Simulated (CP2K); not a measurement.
# C4H7N (isobutyronitrile): a chain of runs

Wanted: energy and forces (PBE0/SZV-GTH), then energy and gradient (PBE0/DZVP-GTH), then energy and gradient (PBE0/TZVP-GTH), then energy and gradient (PBE0/TZV2P-GTH), then energy and forces (PBE0/QZV2P-GTH), then energy and forces (PBE0/QZV3P-GTH) of C4H7N (isobutyronitrile). 

Program for the calculation: CP2K 2026.2.

**What is known from experiment.**

In iso-propyl cyanide a nitrile group, C≡N, is attached to a CH carbon that carries two equivalent methyl groups, so that the molecule has a mirror plane, which contains the a and c inertial axes. Its ground-state rotational constants, from Fourier-transform microwave spectra of a jet in neon and millimetre and submillimetre absorption in a gas cell, are A = 7940.877174(31), B = 3968.087775(27) and C = 2901.053223(22) MHz in the S-reduction [1]. Figures in parentheses here are one standard deviation in the last digits. Zero-point averaging separates these constants from equilibrium ones, usually by lowering them, and by far more than the quoted uncertainties.

The polar nitrile group lies close to the a axis, and Stark measurements in the jet give |μₐ| = 4.0219(50) D, limited mainly by the field calibration and in essential agreement with an earlier determination [1]. The c-component, 0.619(27) D, is less well determined because the a-component dominates all the Stark shifts; it disagrees with an earlier value of 1.4 D [1]. The two components combine to a total of 4.069(28) D [1], the b-component being zero by symmetry.

The field gradient at the nitrogen appears in the ¹⁴N quadrupole coupling constants, χₐₐ = −3.93838(23) and χ_bb = 2.11117(30) MHz, with χ_cc = 1.82721(24) MHz following from the zero trace; all refer to the inertial axes [1].

For removal of an electron, a reference work gives a first ionisation energy of 11.3 eV [2], a compiled value that is not a fine test.

Sources

[1] "Rotational spectroscopy, dipole moment and $^{14}$N nuclear hyperfine structure of $iso$-propyl cyanide" (2011, arXiv:1102.5675)
[2] a printed reference work, on ionisation energies and formation enthalpies of molecules

The runs below aren't set against these values.

## Step 1: The system as given

C4H7N: 12 atoms, total charge 0, spin state singlet. SMILES: `CC(C)C#N`. The shape is that of a GFN2-xTB optimisation.

Bond lengths: C1–C2 1.532 Å, C2–C3 1.532 Å, C2–C4 1.446 Å, C4–N5 1.143 Å, C1–H6 1.088 Å, C1–H7 1.088 Å, C1–H8 1.088 Å, C2–H9 1.097 Å, C3–H10 1.088 Å, C3–H11 1.088 Å, C3–H12 1.088 Å. Some angles: C1–C2–C3 111.6°, C1–C2–C4 109.4°, C3–C2–C4 109.5°, C2–C4–N5 179.3°, C1–C2–H9 109.4°, C3–C2–H9 109.4°, C4–C2–H9 107.5°, C2–C1–H6 110.7°, C2–C1–H7 110.3°, C2–C1–H8 109.9°.

## Step 2: Energy and gradient at PBE0/SZV-GTH (core potential, admm exchange PBEX, admm type ADMM2) (run 1)

File run.inp:

```
&FORCE_EVAL
 METHOD QUICKSTEP
 &DFT
  BASIS_SET_FILE_NAME GTH_BASIS_SETS
  BASIS_SET_FILE_NAME BASIS_ADMM_UZH
  POTENTIAL_FILE_NAME POTENTIAL_UZH
  &QS
   METHOD GPW
   EPS_DEFAULT 1.0E-10
  &END QS
  &MGRID
   CUTOFF 400
   REL_CUTOFF 50
   NGRIDS 4
  &END MGRID
  &POISSON
   PERIODIC NONE
   POISSON_SOLVER WAVELET
  &END POISSON
  &SCF
   SCF_GUESS ATOMIC
   EPS_SCF 1.0E-06
   MAX_SCF 80
   ADDED_MOS 3
   &DIAGONALIZATION
    ALGORITHM STANDARD
   &END DIAGONALIZATION
   &MIXING
    METHOD DIRECT_P_MIXING
    ALPHA 0.4
   &END MIXING
  &END SCF
  &XC
   &XC_FUNCTIONAL
    &PBE
     SCALE_X 0.75
     SCALE_C 1.0
    &END PBE
   &END XC_FUNCTIONAL
   &HF
    FRACTION 0.25
    &SCREENING
     EPS_SCHWARZ 1.0E-09
    &END SCREENING
    &MEMORY
     MAX_MEMORY 1750
    &END MEMORY
   &END HF
  &END XC
  &AUXILIARY_DENSITY_MATRIX_METHOD
   ADMM_TYPE ADMM2
   EXCH_CORRECTION_FUNC PBEX
  &END AUXILIARY_DENSITY_MATRIX_METHOD
  &PRINT
   &MOMENTS
    PERIODIC F
    REFERENCE COM
    MAX_MOMENT 1
   &END MOMENTS
   &MO ON
    ENERGIES T
    OCCUPATION_NUMBERS T
    NDIGITS 6
    &EACH
     QS_SCF 0
    &END EACH
    ADD_LAST NUMERIC
   &END MO
   &HIRSHFELD OFF
   &END HIRSHFELD
  &END PRINT
 &END DFT
 &SUBSYS
  &CELL
   ABC 12.5 12.5 12.5
   PERIODIC NONE
  &END CELL
  &COORD
   C     -1.265090    -0.391450     0.276000
   C      0.048660     0.395900     0.252360
   C      1.250300    -0.518770    -0.004120
   C     -0.016790     1.407280    -0.778650
   N     -0.070680     2.196500    -1.604050
   H     -2.108000     0.272380     0.455510
   H     -1.420320    -0.896240    -0.675460
   H     -1.234800    -1.138780     1.065590
   H      0.181870     0.911660     1.211880
   H      2.174220     0.055340    -0.021650
   H      1.141650    -1.026990    -0.959940
   H      1.318990    -1.266840     0.782540
  &END COORD
  &TOPOLOGY
   &CENTER_COORDINATES
   &END CENTER_COORDINATES
  &END TOPOLOGY
  &KIND C
   BASIS_SET ORB SZV-GTH-q4
   BASIS_SET AUX_FIT admm-tzp-q4
   POTENTIAL GTH-PBE0-q4
  &END KIND
  &KIND N
   BASIS_SET ORB SZV-GTH-q5
   BASIS_SET AUX_FIT admm-tzp-q5
   POTENTIAL GTH-PBE0-q5
  &END KIND
  &KIND H
   BASIS_SET ORB SZV-GTH-q1
   BASIS_SET AUX_FIT admm-tzp-q1
   POTENTIAL GTH-PBE0-q1
  &END KIND
 &END SUBSYS
 &PRINT
  &FORCES ON
  &END FORCES
 &END PRINT
&END FORCE_EVAL
&GLOBAL
 PROJECT_NAME run
 RUN_TYPE ENERGY_FORCE
 PRINT_LEVEL MEDIUM
&END GLOBAL
```

Launch:

```
$ OMP_NUM_THREADS=2 cp2k.psmp run.inp > run.out
```

Output:

```text
CP2K| version string:                                       CP2K version 2026.2
[...]
 GLOBAL| Method name                                                        CP2K
[...]
 GLOBAL| Run type                                                   ENERGY_FORCE
[...]
 DFT| Spin restricted Kohn-Sham (RKS) calculation                            RKS
 DFT| Multiplicity                                                             1
[...]
 DFT| Charge                                                                   0
[...]
 FUNCTIONAL| PBE:
 QS| Method:                                                                 GPW
[...]
 QS| Density cutoff [a.u.]:                                                200.0
[...]
 QS| Relative density cutoff [a.u.]:                                        25.0
[...]
                             - Atoms:                                         12
[...]
                             - Spherical basis functions:                     27
[...]
 Number of electrons:                                                         28
[...]
     1 P_Mix/Diag. 0.40E+00    8.1     2.21887866       -35.0028253262 -3.50E+01
[...]
    15 DIIS/Diag.  0.32E-06    6.1     0.00000061       -36.2335571933 -3.99E-12
  *** SCF run converged in    15 steps ***
[...]
  Overlap energy of the core charge distribution:               0.00001269902949
  Self energy of the core charge distribution:                -87.75313818781378
  Core Hamiltonian energy:                                     24.86536959884068
  Hartree energy:                                              37.88969572031024
  Exchange-correlation energy:                                 -8.69522267517722
  Hartree-Fock Exchange energy:                                -2.54027434845638
  Total energy:                                               -36.23355719326698
[...]
  Dipole moment [Debye]
    X=  0.1498387E+00 Y= -0.2731008E+01 Z=  0.2550456E+01  Total=      3.7397437
 ENERGY| Total FORCE_EVAL ( QS ) energy [hartree]            -36.233557193267259
 FORCES| Atomic forces [hartree/bohr]
 FORCES|   Atom     x               y               z               |f|
 FORCES|      1  3.55762761E-02  2.01970969E-02 -2.76993194E-04   4.09105227E-02
 FORCES|      2 -2.41356596E-03 -5.11734568E-02  1.67726704E-03   5.12577917E-02
 FORCES|      3 -3.25355906E-02  2.38225653E-02  7.48302032E-03   4.10131061E-02
 FORCES|      4  1.25871210E-02 -1.77603226E-01  1.88209476E-01   2.59083285E-01
 FORCES|      5 -1.59484892E-02  2.34849368E-01 -2.46296681E-01   3.40691407E-01
 FORCES|      6 -5.94957987E-02  4.94813429E-02  1.24278357E-02   7.83747692E-02
 FORCES|      7 -8.38465800E-03 -3.46776230E-02 -6.86434860E-02   7.73612836E-02
 FORCES|      8  4.64807607E-03 -5.34690702E-02  5.71660436E-02   7.84123882E-02
 FORCES|      9  8.51363459E-03  3.30781950E-02  6.14290902E-02   7.02864288E-02
 FORCES|     10  6.53625640E-02  4.31219496E-02 -1.51952897E-03   7.83203440E-02
 FORCES|     11 -1.04222613E-02 -3.47717821E-02 -6.85689665E-02   7.75848151E-02
 FORCES|     12  2.70003676E-03 -5.32409251E-02  5.73351421E-02   7.82892382E-02
 FORCES| Sum     1.87344787E-04 -3.85565486E-04  4.22219654E-04
[...]
```

It took 1.7 min on 2 threads of Arm Neoverse V1, shared host; peak memory 2 GiB.

## Step 3: Energy and forces at PBE0/DZVP-GTH (core potential, admm exchange PBEX, admm type ADMM2) (run 2)

File gas.inp:

```
&global
    project gas
    run_type ENERGY_FORCE
    print_level MEDIUM
&end global

&force_eval
    method QUICKSTEP
    &dft
        basis_set_file_name GTH_BASIS_SETS
        basis_set_file_name BASIS_ADMM_UZH
        potential_file_name POTENTIAL_UZH
        # Quickstep
        &qs
            method GPW
            eps_default 1.0E-10
        &end qs
        # plane-wave cutoff in Ry
        &mgrid
            cutoff 400
            rel_cutoff 50
            ngrids 4
        &end mgrid
        &poisson
            periodic NONE
            poisson_solver WAVELET
        &end poisson
        &scf
            scf_guess ATOMIC
            eps_scf 1.0E-06
            max_scf 80
            added_mos 3
            &diagonalization
                algorithm STANDARD
            &end diagonalization
            &mixing
                method DIRECT_P_MIXING
                alpha 0.4
            &end mixing
        &end scf
        # exchange and correlation
        &xc
            &xc_functional
                &pbe
                    scale_x 0.75
                    scale_c 1.0
                &end pbe
            &end xc_functional
            # exact exchange
            &hf
                fraction 0.25
                &screening
                    eps_schwarz 1.0E-09
                &end screening
                &memory
                    max_memory 1750
                &end memory
            &end hf
        &end xc
        &auxiliary_density_matrix_method
            admm_type ADMM2
            exch_correction_func PBEX
        &end auxiliary_density_matrix_method
        # extra output
        &print
            &moments
                periodic F
                reference COM
                max_moment 1
            &end moments
            &mo ON
                energies T
                occupation_numbers T
                ndigits 6
                &each
                    qs_scf 0
                &end each
                add_last NUMERIC
            &end mo
            &hirshfeld OFF
            &end hirshfeld
        &end print
    &end dft
    &subsys
        &cell
            abc 12.5 12.5 12.5
            periodic NONE
        &end cell
        &coord
            C     -1.265090    -0.391450     0.276000
            C      0.048660     0.395900     0.252360
            C      1.250300    -0.518770    -0.004120
            C     -0.016790     1.407280    -0.778650
            N     -0.070680     2.196500    -1.604050
            H     -2.108000     0.272380     0.455510
            H     -1.420320    -0.896240    -0.675460
            H     -1.234800    -1.138780     1.065590
            H      0.181870     0.911660     1.211880
            H      2.174220     0.055340    -0.021650
            H      1.141650    -1.026990    -0.959940
            H      1.318990    -1.266840     0.782540
        &end coord
        &topology
            &center_coordinates
            &end center_coordinates
        &end topology
        &kind C
            basis_set ORB DZVP-GTH-q4
            basis_set AUX_FIT admm-tzp-q4
            potential GTH-PBE0-q4
        &end kind
        &kind N
            basis_set ORB DZVP-GTH-q5
            basis_set AUX_FIT admm-tzp-q5
            potential GTH-PBE0-q5
        &end kind
        &kind H
            basis_set ORB DZVP-GTH-q1
            basis_set AUX_FIT admm-tzp-q1
            potential GTH-PBE0-q1
        &end kind
    &end subsys
    # extra output
    &print
        &forces ON
        &end forces
    &end print
&end force_eval
```

Launch:

```
$ OMP_NUM_THREADS=2 cp2k.psmp -i gas.inp -o gas.out
```

Output, cut to the lines that bear on the results:

```text
CP2K| version string:                                       CP2K version 2026.2
[...]
 GLOBAL| Method name                                                        CP2K
[...]
 GLOBAL| Run type                                                   ENERGY_FORCE
[...]
 DFT| Spin restricted Kohn-Sham (RKS) calculation                            RKS
 DFT| Multiplicity                                                             1
[...]
 DFT| Charge                                                                   0
[...]
 FUNCTIONAL| PBE:
 QS| Method:                                                                 GPW
[...]
 QS| Density cutoff [a.u.]:                                                200.0
[...]
 QS| Relative density cutoff [a.u.]:                                        25.0
[...]
                             - Atoms:                                         12
[...]
                             - Spherical basis functions:                    100
[...]
 Number of electrons:                                                         28
[...]
     1 P_Mix/Diag. 0.40E+00    8.5     2.37162597       -33.3587117087 -3.34E+01
[...]
    16 DIIS/Diag.  0.21E-06    5.7     0.00000027       -36.8081064578 -2.35E-12
  *** SCF run converged in    16 steps ***
[...]
  Overlap energy of the core charge distribution:               0.00001269902949
  Self energy of the core charge distribution:                -87.75313818781378
  Core Hamiltonian energy:                                     27.39490947424253
  Hartree energy:                                              35.53993945202370
  Exchange-correlation energy:                                 -9.25503727837562
  Hartree-Fock Exchange energy:                                -2.73479261689770
  Total energy:                                               -36.80810645779138
[...]
  Dipole moment [Debye]
    X=  0.1679740E+00 Y= -0.3043441E+01 Z=  0.2842512E+01  Total=      4.1678076
 ENERGY| Total FORCE_EVAL ( QS ) energy [hartree]            -36.808106457791418
 FORCES| Atomic forces [hartree/bohr]
 FORCES|   Atom     x               y               z               |f|
[...]
```

It took 1.8 min on 2 threads of Arm Neoverse V1, shared host; peak memory 2 GiB.

Runs 3 to 5 aren't shown in full; the table further down has their settings and results.

## Step 4: Energy and gradient at PBE0/QZV3P-GTH (core potential, admm exchange PBEX, admm type ADMM2) (run 6)

File gas.inp:

```
&FORCE_EVAL
  METHOD QUICKSTEP
  &DFT
    BASIS_SET_FILE_NAME GTH_BASIS_SETS
    BASIS_SET_FILE_NAME BASIS_ADMM_UZH
    POTENTIAL_FILE_NAME POTENTIAL_UZH
    &QS
      METHOD GPW
      EPS_DEFAULT 1.0E-10
    &END QS
    &MGRID
      CUTOFF 400
      REL_CUTOFF 50
      NGRIDS 4
    &END MGRID
    &POISSON
      PERIODIC NONE
      POISSON_SOLVER WAVELET
    &END POISSON
    &SCF
      SCF_GUESS ATOMIC
      EPS_SCF 1.0E-06
      MAX_SCF 80
      ADDED_MOS 3
      &DIAGONALIZATION
        ALGORITHM STANDARD
      &END DIAGONALIZATION
      &MIXING
        METHOD DIRECT_P_MIXING
        ALPHA 0.4
      &END MIXING
    &END SCF
    &XC
      &XC_FUNCTIONAL
        &PBE
          SCALE_X 0.75
          SCALE_C 1.0
        &END PBE
      &END XC_FUNCTIONAL
      &HF
        FRACTION 0.25
        &SCREENING
          EPS_SCHWARZ 1.0E-09
        &END SCREENING
        &MEMORY
          MAX_MEMORY 1750
        &END MEMORY
      &END HF
    &END XC
    &AUXILIARY_DENSITY_MATRIX_METHOD
      ADMM_TYPE ADMM2
      EXCH_CORRECTION_FUNC PBEX
    &END AUXILIARY_DENSITY_MATRIX_METHOD
    &PRINT
      &MOMENTS
        PERIODIC F
        REFERENCE COM
        MAX_MOMENT 1
      &END MOMENTS
      &MO ON
        ENERGIES T
        OCCUPATION_NUMBERS T
        NDIGITS 6
        &EACH
          QS_SCF 0
        &END EACH
        ADD_LAST NUMERIC
      &END MO
      &HIRSHFELD OFF
      &END HIRSHFELD
    &END PRINT
  &END DFT
  &SUBSYS
    &CELL
      ABC 12.5 12.5 12.5
      PERIODIC NONE
    &END CELL
    &COORD
      C     -1.265090    -0.391450     0.276000
      C      0.048660     0.395900     0.252360
      C      1.250300    -0.518770    -0.004120
      C     -0.016790     1.407280    -0.778650
      N     -0.070680     2.196500    -1.604050
      H     -2.108000     0.272380     0.455510
      H     -1.420320    -0.896240    -0.675460
      H     -1.234800    -1.138780     1.065590
      H      0.181870     0.911660     1.211880
      H      2.174220     0.055340    -0.021650
      H      1.141650    -1.026990    -0.959940
      H      1.318990    -1.266840     0.782540
    &END COORD
    &TOPOLOGY
      &CENTER_COORDINATES
      &END CENTER_COORDINATES
    &END TOPOLOGY
    &KIND C
      BASIS_SET ORB QZV3P-GTH-q4
      BASIS_SET AUX_FIT admm-tzp-q4
      POTENTIAL GTH-PBE0-q4
    &END KIND
    &KIND N
      BASIS_SET ORB QZV3P-GTH-q5
      BASIS_SET AUX_FIT admm-tzp-q5
      POTENTIAL GTH-PBE0-q5
    &END KIND
    &KIND H
      BASIS_SET ORB QZV3P-GTH-q1
      BASIS_SET AUX_FIT admm-tzp-q1
      POTENTIAL GTH-PBE0-q1
    &END KIND
  &END SUBSYS
  &PRINT
    &FORCES ON
    &END FORCES
  &END PRINT
&END FORCE_EVAL

&GLOBAL
  PROJECT_NAME gas
  RUN_TYPE ENERGY_FORCE
  PRINT_LEVEL MEDIUM
&END GLOBAL
```

Launch:

```
$ OMP_NUM_THREADS=2 cp2k.psmp -i gas.inp -o gas.out
```

Output, cut to the lines that bear on the results:

```text
CP2K| version string:                                       CP2K version 2026.2
[...]
 GLOBAL| Method name                                                        CP2K
[...]
 GLOBAL| Run type                                                   ENERGY_FORCE
[...]
 DFT| Spin restricted Kohn-Sham (RKS) calculation                            RKS
 DFT| Multiplicity                                                             1
[...]
 DFT| Charge                                                                   0
[...]
 FUNCTIONAL| PBE:
 QS| Method:                                                                 GPW
[...]
 QS| Density cutoff [a.u.]:                                                200.0
[...]
 QS| Relative density cutoff [a.u.]:                                        25.0
[...]
                             - Atoms:                                         12
[...]
                             - Spherical basis functions:                    246
[...]
 Number of electrons:                                                         28
[...]
     1 P_Mix/Diag. 0.40E+00    7.6     1.78221404       -33.4853800019 -3.35E+01
[...]
    16 DIIS/Diag.  0.45E-06    4.8     0.00000051       -36.8509675599 -9.17E-13
  *** SCF run converged in    16 steps ***
[...]
  Overlap energy of the core charge distribution:               0.00001269902949
  Self energy of the core charge distribution:                -87.75313818781378
  Core Hamiltonian energy:                                     27.35143098240492
  Hartree energy:                                              35.52469990379871
  Exchange-correlation energy:                                 -9.24643090597589
  Hartree-Fock Exchange energy:                                -2.72754205135441
  Total energy:                                               -36.85096755991096
[...]
  Dipole moment [Debye]
    X=  0.1708310E+00 Y= -0.2992506E+01 Z=  0.2844736E+01  Total=      4.1324086
 ENERGY| Total FORCE_EVAL ( QS ) energy [hartree]            -36.850967559911034
 FORCES| Atomic forces [hartree/bohr]
 FORCES|   Atom     x               y               z               |f|
[...]
```

Wall time 95 s (2 threads of Arm Neoverse V1, shared host); peak memory 2 GiB.

## Step 5: All runs side by side

```
run                                                                 level  energy (Eh)  dipole moment (D)  HOMO energy (eV)  LUMO energy (eV)  wall time
  1    PBE0/SZV-GTH (core potential, admm exchange PBEX, admm type ADMM2)   -36.233557               3.74            -12.18             -1.51    1.7 min
  2   PBE0/DZVP-GTH (core potential, admm exchange PBEX, admm type ADMM2)   -36.808106               4.17             -9.14              1.23    1.8 min
  3   PBE0/TZVP-GTH (core potential, admm exchange PBEX, admm type ADMM2)   -36.838771               4.13             -9.24              0.87    1.8 min
  4  PBE0/TZV2P-GTH (core potential, admm exchange PBEX, admm type ADMM2)   -36.847568               4.14             -9.23              0.80       93 s
  5  PBE0/QZV2P-GTH (core potential, admm exchange PBEX, admm type ADMM2)   -36.849624               4.13             -9.24              0.20    1.7 min
  6  PBE0/QZV3P-GTH (core potential, admm exchange PBEX, admm type ADMM2)   -36.850968               4.13             -9.23              0.18       95 s
```

Convergence of the total energy of singlet C4H7N with the basis set, against the last point:

```
basis set  from the last (mEh)  wall time
  SZV-GTH             +617.410    1.7 min
 DZVP-GTH              +42.861    1.8 min
 TZVP-GTH              +12.197    1.8 min
TZV2P-GTH               +3.400       93 s
QZV2P-GTH               +1.343    1.7 min
QZV3P-GTH               +0.000       95 s
```

Convergence of the dipole moment of singlet C4H7N with the basis set, against the last point:

```
basis set  from the last (D)  wall time
  SZV-GTH            -0.3927    1.7 min
 DZVP-GTH            +0.0354    1.8 min
 TZVP-GTH            +0.0007    1.8 min
TZV2P-GTH            +0.0104       93 s
QZV2P-GTH            -0.0023    1.7 min
QZV3P-GTH            +0.0000       95 s
```

## Step 6: Results

| quantity | value |
| --- | --- |
| run 6, PBE0/QZV3P-GTH: total energy | -36.85097 Eh |
| run 6, PBE0/QZV3P-GTH: dipole moment | 4.13 D |
| run 6, PBE0/QZV3P-GTH: HOMO energy | -9.23 eV |
| run 6, PBE0/QZV3P-GTH: LUMO energy | 0.18 eV |
| run 6, PBE0/QZV3P-GTH: HOMO–LUMO gap | 9.42 eV |
| run 6, PBE0/QZV3P-GTH: largest force on an atom | 0.998 eV/Å |

What this shows: For the total energy of singlet C4H7N to stay within 10 mEh of the last point, TZV2P-GTH is the first point of the series from which all later ones do (93 s against 95 s). For the dipole moment of singlet C4H7N to stay within 0.1 D of the last point, DZVP-GTH is the first point of the series from which all later ones do (1.8 min against 95 s). For the dipole moment of singlet C4H7N to stay within 0.02 D of the last point, TZVP-GTH is the first point of the series from which all later ones do (1.8 min against 95 s). The dipole moment (its size) runs from 3.74 D (PBE0/SZV-GTH) to 4.17 D (PBE0/DZVP-GTH). The HOMO–LUMO gap runs from 9.42 eV (PBE0/QZV3P-GTH) to 10.67 eV (PBE0/SZV-GTH). In run 1 the basis is minimal, so the values are rough. All runs together took 10 min, the longest 1.8 min.
